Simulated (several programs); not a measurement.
# What each method gives for ZnS (P6_3mc)

Measured values to be reproduced:
- band gap: 3.911 eV (direct gap at Gamma; 4 K; a printed reference work on luminescence-related properties of II-VI compound semiconductors)

A 4-atom cell of ZnS started from a crystallographic database, relaxed with r2SCAN in the unnamed code, was computed with several methods. The symmetry is P6_3mc (No. 186, hexagonal); conventional cell a = 3.805 Å, c = 6.244 Å, 19.58 Å³ an atom. Around Zn lie 4 S at 2.33–2.34 Å; around S lie 4 Zn at 2.33–2.34 Å. The values are computed, spin-unpolarised.

```cif
data_structure
_symmetry_space_group_name_H-M 'P 1'
_symmetry_Int_Tables_number 1
_cell_length_a 3.8054
_cell_length_b 3.8054
_cell_length_c 6.2440
_cell_angle_alpha 90.000
_cell_angle_beta 90.000
_cell_angle_gamma 120.000
_cell_volume 78.31
loop_
_atom_site_label
_atom_site_type_symbol
_atom_site_fract_x
_atom_site_fract_y
_atom_site_fract_z
_atom_site_occupancy
Zn1 Zn 0.33333 0.66667 0.00534 1
Zn2 Zn 0.66667 0.33333 0.50534 1
S1 S 0.33333 0.66667 0.37966 1
S2 S 0.66667 0.33333 0.87966 1
```

Gaps and times are for a single point on this cell; volume and bulk modulus come from each method's own relaxation or energy curve at fixed shape, which is too stiff where a cell has free coordinates or axes. Times are rough, from shared hosts (Arm Neoverse V1), and each method has its own mesh and cell size. A dagger marks a closed or tiny gap in a crystal that DFT finds insulating: a failure of the method or a wrong SCF state. A double dagger marks a value from a curve with shape and coordinates held. PM7 (MOPAC), GFN1-xTB (tblite), GFN2-xTB (tblite) treat a cluster of cells at its zone centre, which samples few k points: where these miss a band edge, the gap comes out too large for that reason alone. Gaps from k meshes are read at a limited set of points (mesh, symmetry points, PBE's band edges), so each method's own least gap may be somewhat smaller. Force fields have no electrons; where one was fitted to this phase, its volume and modulus reflect the fit. xTB and the PM methods were fitted mostly to molecules, and can miss a solid's gap by electronvolts. Minimal bases can be far off for gaps. Times of the plane-wave ladder aren't listed, since it ran on unlike processors and cards. GLLB-SC's gap includes the derivative discontinuity. d marks a direct gap, i an indirect one (no mark: not told apart), a dash a value that wasn't computed or didn't pass its checks.

```tsv
method	kind	gap (eV)	own volume (Å³/atom)	bulk modulus (GPa)	atoms computed	processor time
PBEsol	semilocal	–	19.23	–	4	–
CdTeZnSeHgS0.sw (LAMMPS)	force field	–	19.75	–	4	–
light PBE (260 eV and a coarse mesh)	light plane-wave	2.29 d	–	–	4	2.2 s
non-self-consistent DFTB (CP2K)	tight binding	3.12 i	–	–	4	–
GFN1-xTB (tblite)	tight binding	0.00†	–	–	cluster	–
LDA	semilocal	1.96 d	18.59	–	4	–
GFN2-xTB (tblite)	tight binding	1.43	20.96‡	48‡	cluster	–
PBE/SZV (CP2K)	small basis	2.19 d	19.62‡	99‡	4	–
PBE	semilocal	2.21 d	20.19	69‡	4	–
PBE/DZVP (CP2K)	small basis	2.19 d	20.26‡	70‡	4	–
r2SCAN	semilocal	2.78 d	19.58	78‡	4	–
PBE/single zeta (GPAW)	small basis	2.09 d	–	–	4	–
PM7 (MOPAC)	semi-empirical	2.83	–	–	cluster	–
GLLB-SC (GPAW)	model potential	3.73	–	–	4	–
HSE06	hybrid	3.44 d	19.98	–	4	–
PBE0	hybrid	4.11 d	–	–	4	–
Hartree-Fock	exact exchange	10.34 d	–	–	4	–
DDH-PBE0	hybrid	3.50 d	–	–	4	–
r2SCAN0	hybrid	4.46 d	–	–	4	–
```

Against HSE06 (3.44 eV) and with closed or daggered gaps left aside, the nearest gap at the points sampled is that of DDH-PBE0 (+0.06 eV) and the farthest that of Hartree-Fock (+6.90 eV). HSE06 is only a yardstick of convenience, and nearness to it can be luck.

Volumes against r2SCAN's: PBEsol -1.8 %, CdTeZnSeHgS0.sw (LAMMPS) +0.9 %, LDA -5.1 %, PBE +3.1 %, HSE06 +2.1 %.

Comparison with experiment:
- Band gap, measured 3.911 eV: light PBE (260 eV and a coarse mesh) -1.62 eV, non-self-consistent DFTB (CP2K) -0.79 eV, GFN1-xTB (tblite) -3.91 eV, LDA -1.95 eV, GFN2-xTB (tblite) -2.48 eV, PBE/SZV (CP2K) -1.72 eV, PBE -1.70 eV, PBE/DZVP (CP2K) -1.72 eV, r2SCAN -1.13 eV, PBE/single zeta (GPAW) -1.82 eV, PM7 (MOPAC) -1.08 eV, GLLB-SC (GPAW) -0.18 eV, HSE06 -0.47 eV, PBE0 +0.20 eV, Hartree-Fock +6.43 eV, DDH-PBE0 -0.41 eV, r2SCAN0 +0.55 eV.
The calculations are for a static lattice; samples hold vibrations, temperature and, in optical gaps, excitons. A measured value is shown where most reports agree with it, and only for the quantities listed.
